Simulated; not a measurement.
**GeH3Cl: geometry and frequencies at several levels, part 1 of 2**

Wanted for GeH3Cl: geometry and frequencies at several levels.

Computed with an electronic-structure code (the levels named in each step, unless a step's input says otherwise).

**Measured values to compare with.**

The values here refer to the free GeH₃Cl molecule, a symmetric top of C₃ᵥ symmetry, and all are compiled values from reference works. The Ge–Cl bond length is 2.150 Å, from infrared and microwave spectroscopy of the gas [3]. The total electric dipole moment in the gas phase is 2.13 ± 0.02 D [2].

Vibrational spectroscopy of the gas gives all six fundamentals, three of species a₁ and three doubly degenerate ones of species e. The Ge–H stretches lie at 2121 cm⁻¹ (ν₁, a₁) and 2129.1 cm⁻¹ (ν₄, e) [1]. The GeH₃ deformations follow at 848 cm⁻¹ (ν₂, a₁) and 874.7 cm⁻¹ (ν₅, e), and the GeH₃ rock at 603.9 cm⁻¹ (ν₆, e) [1]. The lowest fundamental, mainly the Ge–Cl stretch, is at 423 cm⁻¹ (ν₃, a₁) [1]. The two Ge–H stretches are thus only about 8 cm⁻¹ apart, with the degenerate one higher, while the two deformations differ by about 27 cm⁻¹ in the same order.

These are observed fundamentals, and anharmonicity places the two Ge–H stretches some tens of cm⁻¹ below the corresponding harmonic frequencies, with much smaller effects expected for the Ge–Cl stretch. The compiled values suit a general check of a calculation better than a fine test.

Sources

[1] a printed reference work, on vibrational frequencies of small polyatomic molecules
[2] a printed reference work, on gas-phase electric dipole moments of inorganic molecules
[3] a printed reference work, on gas-phase molecular structures, bond lengths and angles

The values used for the comparison:

From NIST CCCBDB Release 22 (SRD 101), experimental dipoles, for the gas of ClGeH3: dipole moment 2.13 D.

The results are compared with them further down.

**1. The system as given**

Bond lengths: Cl1–Ge2 2.085 Å, Ge2–H3 1.499 Å, Ge2–H4 1.501 Å, Ge2–H5 1.499 Å. Angles: Cl1–Ge2–H3 109.0°, Cl1–Ge2–H4 108.8°, Cl1–Ge2–H5 109.0°, H3–Ge2–H4 110.1°, H3–Ge2–H5 110.0°, H4–Ge2–H5 110.0°.

Coordinates:

```xyz
5

Cl    1.4333   -0.0066   -0.0046
Ge   -0.6522    0.0030    0.0021
H    -1.1337    1.3956   -0.2751
H    -1.1335   -0.4499    1.3497
H    -1.1470   -0.9313   -1.0611
```

**2. A rough first relaxation, PBE-D4/def2-SVP**

This run stands in another session on the same molecule. It ended at:

```xyz
5

Cl    1.4975   -0.0066   -0.0059
Ge   -0.6828    0.0029    0.0028
H    -1.1442    1.4517   -0.2853
H    -1.1457   -0.4675    1.4026
H    -1.1579   -0.9696   -1.1033
```

**3. Relaxation, HF/STO-3G**

input.yaml

```yaml
crystal:
  periodic: [false, false, false]
  atoms:
    - { symbol: Cl, position_ang: [1.49752637, -0.00657078, -0.00589735] }
    - { symbol: Ge, position_ang: [-0.68282132, 0.00285377, 0.00281819] }
    - { symbol: H, position_ang: [-1.14419032, 1.45165876, -0.28525874] }
    - { symbol: H, position_ang: [-1.14571652, -0.46747473, 1.40260036] }
    - { symbol: H, position_ang: [-1.15792821, -0.96958702, -1.10331246] }
basis:
  gaussian: { orbitals: STO-3G }
hamiltonian:
  xc: hf
relax:
  f_tol: 0.002
  max_steps: 150
```

Started as:

```bash
> dft run input.yaml --threads 2 --pin off --max-ram 5120MiB --backend cpu --events-out ev --progress --plain --runs-dir out
```

The program printed, cut to the lines that bear on the results:

```text
Warning: RAYON_NUM_THREADS=2 ignored (pool sized by the plan → 2); use --threads N
[...]
Functional definition: HF
[...]
346 factors; integrals over basis functions are off by at most 7.5e-6 eV
[...]
mean field -68249.75609714 eV, -2508.1322752235 hartree, gradient 1.8e-5 eV, S^2 0.000000; 0 other end points of the search recorded, 0 dependent functions left out
[...]
reference -68249.75609714 eV, -2508.1322752235 hartree; 26, 26 occupied and 4, 4 virtual orbitals, 346 factors
relax step   1: F+E_penalty+E_count = -68249.75609714 eV  Δ(F+E_penalty+E_count) = +0.000e0 eV  max|allowed force component| = 2.023e0 eV/Å  Δτ_max = 0.0000 Å  (22 SCF iters, accepted)
[...]
relax step   5: F+E_penalty+E_count = -68250.15457908 eV  Δ(F+E_penalty+E_count) = -1.434e-3 eV  max|allowed force component| = 1.698e-2 eV/Å  Δτ_max = 0.0077 Å  (17 SCF iters, accepted)
[...]
relax step   6: F+E_penalty+E_count = -68250.15461128 eV  Δ(F+E_penalty+E_count) = -3.220e-5 eV  max|allowed force component| = 3.913e-4 eV/Å  Δτ_max = 0.0016 Å  (16 SCF iters, accepted)
346 factors; integrals over basis functions are off by at most 8.1e-6 eV
mean field -68250.15461128 eV, -2508.1469203482 hartree, gradient 2.1e-5 eV, S^2 0.000000; 1 other end points of the search recorded, 0 dependent functions left out
[...]
reference -68250.15461128 eV, -2508.1469203482 hartree; 26, 26 occupied and 4, 4 virtual orbitals, 346 factors
Total energy: -68250.15461128 eV, -2508.1469203482 hartree
Atom 0 at     1.447772    -0.006355    -0.005708 Å, force    -0.000144     0.000001     0.000001 eV/Å
Atom 1 at    -0.710439     0.002970     0.002925 Å, force     0.000391    -0.000001    -0.000002 eV/Å
Atom 2 at    -1.118747     1.351811    -0.265364 Å, force    -0.000082     0.000080    -0.000016 eV/Å
Atom 3 at    -1.120182    -0.435018     1.306130 Å, force    -0.000082    -0.000026     0.000078 eV/Å
Atom 4 at    -1.131534    -0.902529    -1.027034 Å, force    -0.000084    -0.000054    -0.000061 eV/Å
Dipole moment:    -0.647670     0.002798     0.002591 e Å
```

Wall time 2.1 s (2 threads of Intel Xeon Platinum 8175M at 2.50GHz (Skylake/Cascade Lake), shared host); peak memory 0.11 GiB.

Step by step:

```
step  energy from step 1 (eV)  largest force component (eV/Å)
   1                   0.0000                          2.0225
   2                  -0.3952                          0.3139
   3                  -0.3970                          0.0917
   4                  -0.3967                          0.3159
   5                  -0.3985                          0.0170
   6                  -0.3985                          0.0004
```

Step 1 is the start. Step 4 was tried and not accepted.

Before: Bond lengths: Cl1–Ge2 2.180 Å, Ge2–H3 1.548 Å, Ge2–H4 1.548 Å, Ge2–H5 1.548 Å. Angles: Cl1–Ge2–H3 107.5°, Cl1–Ge2–H4 107.5°, Cl1–Ge2–H5 107.5°, H3–Ge2–H4 111.3°, H3–Ge2–H5 111.3°, H4–Ge2–H5 111.3°.

After: Bond lengths: Cl1–Ge2 2.158 Å, Ge2–H3 1.435 Å, Ge2–H4 1.435 Å, Ge2–H5 1.435 Å. Angles: Cl1–Ge2–H3 106.7°, Cl1–Ge2–H4 106.7°, Cl1–Ge2–H5 106.7°, H3–Ge2–H4 112.1°, H3–Ge2–H5 112.1°, H4–Ge2–H5 112.1°.

**4. Frequencies, HF/STO-3G**

input.yaml

```yaml
crystal:
  periodic: [false, false, false]
  atoms:
    - { symbol: Cl, position_ang: [1.44777161, -0.0063545, -0.00570752] }
    - { symbol: Ge, position_ang: [-0.71043927, 0.00297014, 0.00292528] }
    - { symbol: H, position_ang: [-1.1187471, 1.35181081, -0.2653636] }
    - { symbol: H, position_ang: [-1.12018159, -0.43501788, 1.30613021] }
    - { symbol: H, position_ang: [-1.13153364, -0.90252856, -1.02703436] }
basis:
  gaussian: { orbitals: STO-3G }
hamiltonian:
  xc: hf
phonons: {}
```

Started as:

```bash
> dft run input.yaml --threads 2 --pin off --max-ram 5120MiB --backend cpu --events-out ev --progress --plain --runs-dir out
```

The program printed, cut to the lines that bear on the results:

```text
Warning: RAYON_NUM_THREADS=2 ignored (pool sized by the plan → 2); use --threads N
[...]
[... 1 set-up line as earlier in the session ...]
[...]
344 factors; integrals over basis functions are off by at most 8.6e-6 eV
[...]
mean field -68250.15460393 eV, -2508.1469200780 hartree, gradient 1.4e-5 eV, S^2 0.000000; 0 other end points of the search recorded, 0 dependent functions left out
[...]
reference -68250.15460393 eV, -2508.1469200780 hartree; 26, 26 occupied and 4, 4 virtual orbitals, 344 factors
[...]
344 factors; integrals over basis functions are off by at most 8.7e-6 eV
[...]
mean field -68250.15459960 eV, -2508.1469199189 hartree, gradient 5.1e-6 eV, S^2 0.000000; 0 other end points of the search recorded, 0 dependent functions left out
[...]
reference -68250.15459960 eV, -2508.1469199189 hartree; 26, 26 occupied and 4, 4 virtual orbitals, 344 factors
[...]
344 factors; integrals over basis functions are off by at most 8.6e-6 eV
[...]
344 factors; integrals over basis functions are off by at most 8.7e-6 eV
mean field -68250.15459285 eV, -2508.1469196710 hartree, gradient 5.1e-6 eV, S^2 0.000000; 0 other end points of the search recorded, 0 dependent functions left out
[...]
reference -68250.15459285 eV, -2508.1469196710 hartree; 26, 26 occupied and 4, 4 virtual orbitals, 344 factors
Total energy: -68250.15460393 eV, -2508.1469200780 hartree
Atom 0 at     1.447772    -0.006354    -0.005708 Å, force    -0.000145     0.000001     0.000001 eV/Å
Atom 1 at    -0.710439     0.002970     0.002925 Å, force     0.000402    -0.000001    -0.000001 eV/Å
Atom 2 at    -1.118747     1.351811    -0.265364 Å, force    -0.000085     0.000082    -0.000016 eV/Å
Atom 3 at    -1.120182    -0.435018     1.306130 Å, force    -0.000085    -0.000026     0.000079 eV/Å
Atom 4 at    -1.131534    -0.902529    -1.027034 Å, force    -0.000087    -0.000055    -0.000063 eV/Å
Dipole moment:    -0.647671     0.002798     0.002591 e Å
Vibrations: 487.66 735.78 735.78 1063.82 1100.17 1100.18 2435.21 2435.21 2483.66 cm⁻¹, zero-point energy 0.779703 eV
```

Wall time 4 s (2 threads of Intel Xeon Platinum 8175M at 2.50GHz (Skylake/Cascade Lake), shared host); peak memory 0.095 GiB.

Harmonic frequencies (cm⁻¹; negative: imaginary): 488, 736, 736, 1064, 1100, 1100, 2435, 2435, 2484.

**5. Relaxation, HF/def2-SVP**

input.yaml

```yaml
crystal:
  periodic: [false, false, false]
  atoms:
    - { symbol: Cl, position_ang: [1.49752637, -0.00657078, -0.00589735] }
    - { symbol: Ge, position_ang: [-0.68282132, 0.00285377, 0.00281819] }
    - { symbol: H, position_ang: [-1.14419032, 1.45165876, -0.28525874] }
    - { symbol: H, position_ang: [-1.14571652, -0.46747473, 1.40260036] }
    - { symbol: H, position_ang: [-1.15792821, -0.96958702, -1.10331246] }
basis:
  gaussian: { orbitals: def2-SVP }
hamiltonian:
  xc: hf
relax:
  f_tol: 0.002
  max_steps: 150
```

Started as:

```bash
> dft run input.yaml --threads 2 --pin off --max-ram 5120MiB --backend cpu --events-out ev --progress --plain --runs-dir out
```

The program printed, cut to the lines that bear on the results:

```text
Warning: RAYON_NUM_THREADS=2 ignored (pool sized by the plan → 2); use --threads N
[...]
[... 1 set-up line as earlier in the session ...]
[...]
681 factors; integrals over basis functions are off by at most 3.5e-4 eV
[...]
mean field -69014.53812059 eV, -2536.2374961974 hartree, gradient 2.3e-5 eV, S^2 0.000000; 0 other end points of the search recorded, 0 dependent functions left out
[...]
reference -69014.53812059 eV, -2536.2374961974 hartree; 26, 26 occupied and 39, 39 virtual orbitals, 681 factors
relax step   1: F+E_penalty+E_count = -69014.53812059 eV  Δ(F+E_penalty+E_count) = +0.000e0 eV  max|allowed force component| = 3.761e-1 eV/Å  Δτ_max = 0.0000 Å  (30 SCF iters, accepted)
[...]
relax step   4: F+E_penalty+E_count = -69014.55221056 eV  Δ(F+E_penalty+E_count) = -2.102e-5 eV  max|allowed force component| = 2.989e-2 eV/Å  Δτ_max = 0.0024 Å  (23 SCF iters, accepted)
[...]
relax step   5: F+E_penalty+E_count = -69014.55222976 eV  Δ(F+E_penalty+E_count) = -1.920e-5 eV  max|allowed force component| = 1.432e-3 eV/Å  Δτ_max = 0.0009 Å  (24 SCF iters, accepted)
681 factors; integrals over basis functions are off by at most 3.4e-4 eV
mean field -69014.55222976 eV, -2536.2380147001 hartree, gradient 1.1e-5 eV, S^2 0.000000; 1 other end points of the search recorded, 0 dependent functions left out
[...]
reference -69014.55222976 eV, -2536.2380147001 hartree; 26, 26 occupied and 39, 39 virtual orbitals, 681 factors
Total energy: -69014.55222976 eV, -2536.2380147001 hartree
Atom 0 at     1.484833    -0.006515    -0.005855 Å, force    -0.001432     0.000007     0.000005 eV/Å
Atom 1 at    -0.687572     0.002871     0.002834 Å, force     0.001083    -0.000004    -0.000004 eV/Å
Atom 2 at    -1.138440     1.432624    -0.281461 Å, force     0.000118     0.000226    -0.000045 eV/Å
Atom 3 at    -1.139959    -0.461287     1.384210 Å, force     0.000116    -0.000074     0.000218 eV/Å
Atom 4 at    -1.151992    -0.956814    -1.088778 Å, force     0.000115    -0.000155    -0.000175 eV/Å
Dipole moment:    -0.469688     0.002029     0.001879 e Å
```

Wall time 4.4 s (2 threads of Intel Xeon Platinum 8175M at 2.50GHz (Skylake/Cascade Lake), shared host); peak memory 0.14 GiB.

The steps of the relaxation:

| step | energy from step 1 (eV) | largest force component (eV/Å) |
| --- | --- | --- |
| 1 | 0.0000 | 0.3761 |
| 2 | -0.0140 | 0.0278 |
| 3 | -0.0141 | 0.0140 |
| 4 | -0.0141 | 0.0299 |
| 5 | -0.0141 | 0.0014 |

Step 1 is the start.

Before: Bond lengths: Cl1–Ge2 2.180 Å, Ge2–H3 1.548 Å, Ge2–H4 1.548 Å, Ge2–H5 1.548 Å. Angles: Cl1–Ge2–H3 107.5°, Cl1–Ge2–H4 107.5°, Cl1–Ge2–H5 107.5°, H3–Ge2–H4 111.3°, H3–Ge2–H5 111.3°, H4–Ge2–H5 111.3°.

After: Bond lengths: Cl1–Ge2 2.172 Å, Ge2–H3 1.526 Å, Ge2–H4 1.526 Å, Ge2–H5 1.526 Å. Angles: Cl1–Ge2–H3 107.4°, Cl1–Ge2–H4 107.4°, Cl1–Ge2–H5 107.4°, H3–Ge2–H4 111.5°, H3–Ge2–H5 111.5°, H4–Ge2–H5 111.5°.

**6. Frequencies, HF/def2-SVP**

input.yaml

```yaml
crystal:
  periodic: [false, false, false]
  atoms:
    - { symbol: Cl, position_ang: [1.48483307, -0.00651476, -0.00585523] }
    - { symbol: Ge, position_ang: [-0.687572, 0.00287143, 0.00283377] }
    - { symbol: H, position_ang: [-1.13843951, 1.43262438, -0.28146132] }
    - { symbol: H, position_ang: [-1.13995927, -0.46128676, 1.38421044] }
    - { symbol: H, position_ang: [-1.15199229, -0.9568143, -1.08877766] }
basis:
  gaussian: { orbitals: def2-SVP }
hamiltonian:
  xc: hf
phonons: {}
```

Started as:

```bash
> dft run input.yaml --threads 2 --pin off --max-ram 5120MiB --backend cpu --events-out ev --progress --plain --runs-dir out
```

The program printed, cut to the lines that bear on the results:

```text
Warning: RAYON_NUM_THREADS=2 ignored (pool sized by the plan → 2); use --threads N
[...]
[... 1 set-up line as earlier in the session ...]
[...]
679 factors; integrals over basis functions are off by at most 3.3e-4 eV
[...]
mean field -69014.55222937 eV, -2536.2380146857 hartree, gradient 2.5e-5 eV, S^2 0.000000; 0 other end points of the search recorded, 0 dependent functions left out
[...]
reference -69014.55222937 eV, -2536.2380146857 hartree; 26, 26 occupied and 39, 39 virtual orbitals, 679 factors
[...]
679 factors; integrals over basis functions are off by at most 3.3e-4 eV
[...]
mean field -69014.55222562 eV, -2536.2380145480 hartree, gradient 1.7e-6 eV, S^2 0.000000; 0 other end points of the search recorded, 0 dependent functions left out
[...]
reference -69014.55222562 eV, -2536.2380145480 hartree; 26, 26 occupied and 39, 39 virtual orbitals, 679 factors
[...]
679 factors; integrals over basis functions are off by at most 3.3e-4 eV
[...]
679 factors; integrals over basis functions are off by at most 3.3e-4 eV
mean field -69014.55222015 eV, -2536.2380143467 hartree, gradient 2.2e-6 eV, S^2 0.000000; 0 other end points of the search recorded, 0 dependent functions left out
[...]
reference -69014.55222015 eV, -2536.2380143467 hartree; 26, 26 occupied and 39, 39 virtual orbitals, 679 factors
Total energy: -69014.55222937 eV, -2536.2380146857 hartree
Atom 0 at     1.484833    -0.006515    -0.005855 Å, force    -0.001435     0.000006     0.000006 eV/Å
Atom 1 at    -0.687572     0.002871     0.002834 Å, force     0.001090    -0.000004    -0.000004 eV/Å
Atom 2 at    -1.138440     1.432624    -0.281461 Å, force     0.000116     0.000227    -0.000045 eV/Å
Atom 3 at    -1.139959    -0.461287     1.384210 Å, force     0.000116    -0.000074     0.000220 eV/Å
Atom 4 at    -1.151992    -0.956814    -1.088778 Å, force     0.000114    -0.000155    -0.000176 eV/Å
Dipole moment:    -0.469688     0.002029     0.001879 e Å
Vibrations: 435.67 652.47 652.48 947.25 951.59 951.59 2284.61 2284.61 2299.48 cm⁻¹, zero-point energy 0.710414 eV
```

Run time: 11 s. Hardware: 2 threads of Intel Xeon Platinum 8175M at 2.50GHz (Skylake/Cascade Lake), shared host; peak memory 0.14 GiB.

Harmonic frequencies (cm⁻¹; negative: imaginary): 436, 652, 652, 947, 952, 952, 2285, 2285, 2299.

**7. Relaxation, LDA/def2-SVP**

input.yaml

```yaml
crystal:
  periodic: [false, false, false]
  atoms:
    - { symbol: Cl, position_ang: [1.49752637, -0.00657078, -0.00589735] }
    - { symbol: Ge, position_ang: [-0.68282132, 0.00285377, 0.00281819] }
    - { symbol: H, position_ang: [-1.14419032, 1.45165876, -0.28525874] }
    - { symbol: H, position_ang: [-1.14571652, -0.46747473, 1.40260036] }
    - { symbol: H, position_ang: [-1.15792821, -0.96958702, -1.10331246] }
basis:
  gaussian: { orbitals: def2-SVP }
hamiltonian:
  xc: lda
relax:
  f_tol: 0.002
  max_steps: 150
```

Started as:

```bash
> dft run input.yaml --threads 2 --pin off --max-ram 5120MiB --backend cpu --events-out ev --progress --plain --runs-dir out
```

The program printed, cut to the lines that bear on the results:

```text
Warning: RAYON_NUM_THREADS=2 ignored (pool sized by the plan → 2); use --threads N
[...]
Functional definition: SPW92
[...]
720 factors; their error is unknown
[...]
mean field -68951.91291237 eV, -2533.9360622443 hartree, gradient 2.4e-5 eV, S^2 0.000000; 0 other end points of the search recorded, 0 dependent functions left out
[...]
reference -68951.91293852 eV, -2533.9360632053 hartree; 26, 26 occupied and 39, 39 virtual orbitals, 720 factors
relax step   1: F+E_penalty+E_count = -68951.91291237 eV  Δ(F+E_penalty+E_count) = +0.000e0 eV  max|allowed force component| = 4.836e-1 eV/Å  Δτ_max = 0.0000 Å  (21 SCF iters, accepted)
[...]
relax step   3: F+E_penalty+E_count = -68951.92143494 eV  Δ(F+E_penalty+E_count) = -4.535e-4 eV  max|allowed force component| = 6.743e-3 eV/Å  Δτ_max = 0.0067 Å  (23 SCF iters, accepted)
[...]
relax step   4: F+E_penalty+E_count = -68951.92143972 eV  Δ(F+E_penalty+E_count) = -4.779e-6 eV  max|allowed force component| = 1.210e-3 eV/Å  Δτ_max = 0.0005 Å  (17 SCF iters, accepted)
720 factors; their error is unknown
[...]
mean field -68951.92143972 eV, -2533.9363756187 hartree, gradient 9.2e-6 eV, S^2 0.000000; 1 other end points of the search recorded, 0 dependent functions left out
[...]
reference -68951.92146588 eV, -2533.9363765800 hartree; 26, 26 occupied and 39, 39 virtual orbitals, 720 factors
Total energy: -68951.92146588 eV, -2533.9363765800 hartree
Atom 0 at     1.472755    -0.006459    -0.005808 Å, force    -0.000257     0.000001     0.000001 eV/Å
Atom 1 at    -0.677141     0.002830     0.002791 Å, force     0.001210    -0.000007    -0.000003 eV/Å
Atom 2 at    -1.137840     1.445310    -0.284006 Å, force    -0.000315     0.000810    -0.000161 eV/Å
Atom 3 at    -1.139382    -0.465437     1.396459 Å, force    -0.000315    -0.000262     0.000781 eV/Å
Atom 4 at    -1.151521    -0.965364    -1.098486 Å, force    -0.000322    -0.000542    -0.000617 eV/Å
Dipole moment:    -0.356416     0.001545     0.001425 e Å
```

Wall time 2.6 s (2 threads of Intel Xeon Platinum 8175M at 2.50GHz (Skylake/Cascade Lake), shared host); peak memory 0.13 GiB.

Step by step:

| step | E - E(step 1) (eV) | largest force component (eV/Å) |
| --- | --- | --- |
| 1 | 0.0000 | 0.4836 |
| 2 | -0.0081 | 0.1013 |
| 3 | -0.0085 | 0.0067 |
| 4 | -0.0085 | 0.0012 |

Step 1 is the start.

Before: Bond lengths: Cl1–Ge2 2.180 Å, Ge2–H3 1.548 Å, Ge2–H4 1.548 Å, Ge2–H5 1.548 Å. Angles: Cl1–Ge2–H3 107.5°, Cl1–Ge2–H4 107.5°, Cl1–Ge2–H5 107.5°, H3–Ge2–H4 111.3°, H3–Ge2–H5 111.3°, H4–Ge2–H5 111.3°.

After: Bond lengths: Cl1–Ge2 2.150 Å, Ge2–H3 1.541 Å, Ge2–H4 1.541 Å, Ge2–H5 1.541 Å. Angles: Cl1–Ge2–H3 107.6°, Cl1–Ge2–H4 107.6°, Cl1–Ge2–H5 107.6°, H3–Ge2–H4 111.3°, H3–Ge2–H5 111.3°, H4–Ge2–H5 111.3°.

**8. Frequencies, LDA/def2-SVP**

input.yaml

```yaml
crystal:
  periodic: [false, false, false]
  atoms:
    - { symbol: Cl, position_ang: [1.47275493, -0.00645866, -0.00580799] }
    - { symbol: Ge, position_ang: [-0.67714132, 0.00283039, 0.00279117] }
    - { symbol: H, position_ang: [-1.13784012, 1.44530953, -0.28400566] }
    - { symbol: H, position_ang: [-1.13938204, -0.4654368, 1.39645883] }
    - { symbol: H, position_ang: [-1.15152146, -0.96536446, -1.09848634] }
basis:
  gaussian: { orbitals: def2-SVP }
hamiltonian:
  xc: lda
phonons: {}
```

Started as:

```bash
> dft run input.yaml --threads 2 --pin off --max-ram 5120MiB --backend cpu --events-out ev --progress --plain --runs-dir out
```

The program printed, cut to the lines that bear on the results:

```text
Warning: RAYON_NUM_THREADS=2 ignored (pool sized by the plan → 2); use --threads N
[...]
[... 1 set-up line as earlier in the session ...]
[...]
720 factors; their error is unknown
[...]
mean field -68951.92143972 eV, -2533.9363756187 hartree, gradient 2.2e-5 eV, S^2 0.000000; 0 other end points of the search recorded, 0 dependent functions left out
[...]
reference -68951.92146588 eV, -2533.9363765800 hartree; 26, 26 occupied and 39, 39 virtual orbitals, 720 factors
[...]
720 factors; their error is unknown
[...]
mean field -68951.92143660 eV, -2533.9363755039 hartree, gradient 1.6e-6 eV, S^2 0.000000; 0 other end points of the search recorded, 0 dependent functions left out
[...]
reference -68951.92146275 eV, -2533.9363764652 hartree; 26, 26 occupied and 39, 39 virtual orbitals, 720 factors
[...]
720 factors; their error is unknown
[...]
720 factors; their error is unknown
[...]
mean field -68951.92139453 eV, -2533.9363739579 hartree, gradient 1.2e-6 eV, S^2 0.000000; 0 other end points of the search recorded, 0 dependent functions left out
[...]
reference -68951.92142068 eV, -2533.9363749192 hartree; 26, 26 occupied and 39, 39 virtual orbitals, 720 factors
Total energy: -68951.92146588 eV, -2533.9363765800 hartree
Atom 0 at     1.472755    -0.006459    -0.005808 Å, force    -0.000257     0.000001     0.000001 eV/Å
Atom 1 at    -0.677141     0.002830     0.002791 Å, force     0.001209    -0.000008    -0.000004 eV/Å
Atom 2 at    -1.137840     1.445310    -0.284006 Å, force    -0.000315     0.000810    -0.000161 eV/Å
Atom 3 at    -1.139382    -0.465437     1.396459 Å, force    -0.000315    -0.000262     0.000781 eV/Å
Atom 4 at    -1.151521    -0.965364    -1.098486 Å, force    -0.000322    -0.000542    -0.000617 eV/Å
Dipole moment:    -0.356417     0.001545     0.001425 e Å
Vibrations: 432.32 580.52 580.58 826.74 830.92 831.01 2103.98 2124.07 2124.09 cm⁻¹, zero-point energy 0.646841 eV
```

Wall time 6.6 s (2 threads of Intel Xeon Platinum 8175M at 2.50GHz (Skylake/Cascade Lake), shared host); peak memory 0.12 GiB.

Harmonic frequencies (cm⁻¹; negative: imaginary): 432, 581, 581, 827, 831, 831, 2104, 2124, 2124.

(Continued in part 2 of 2.)
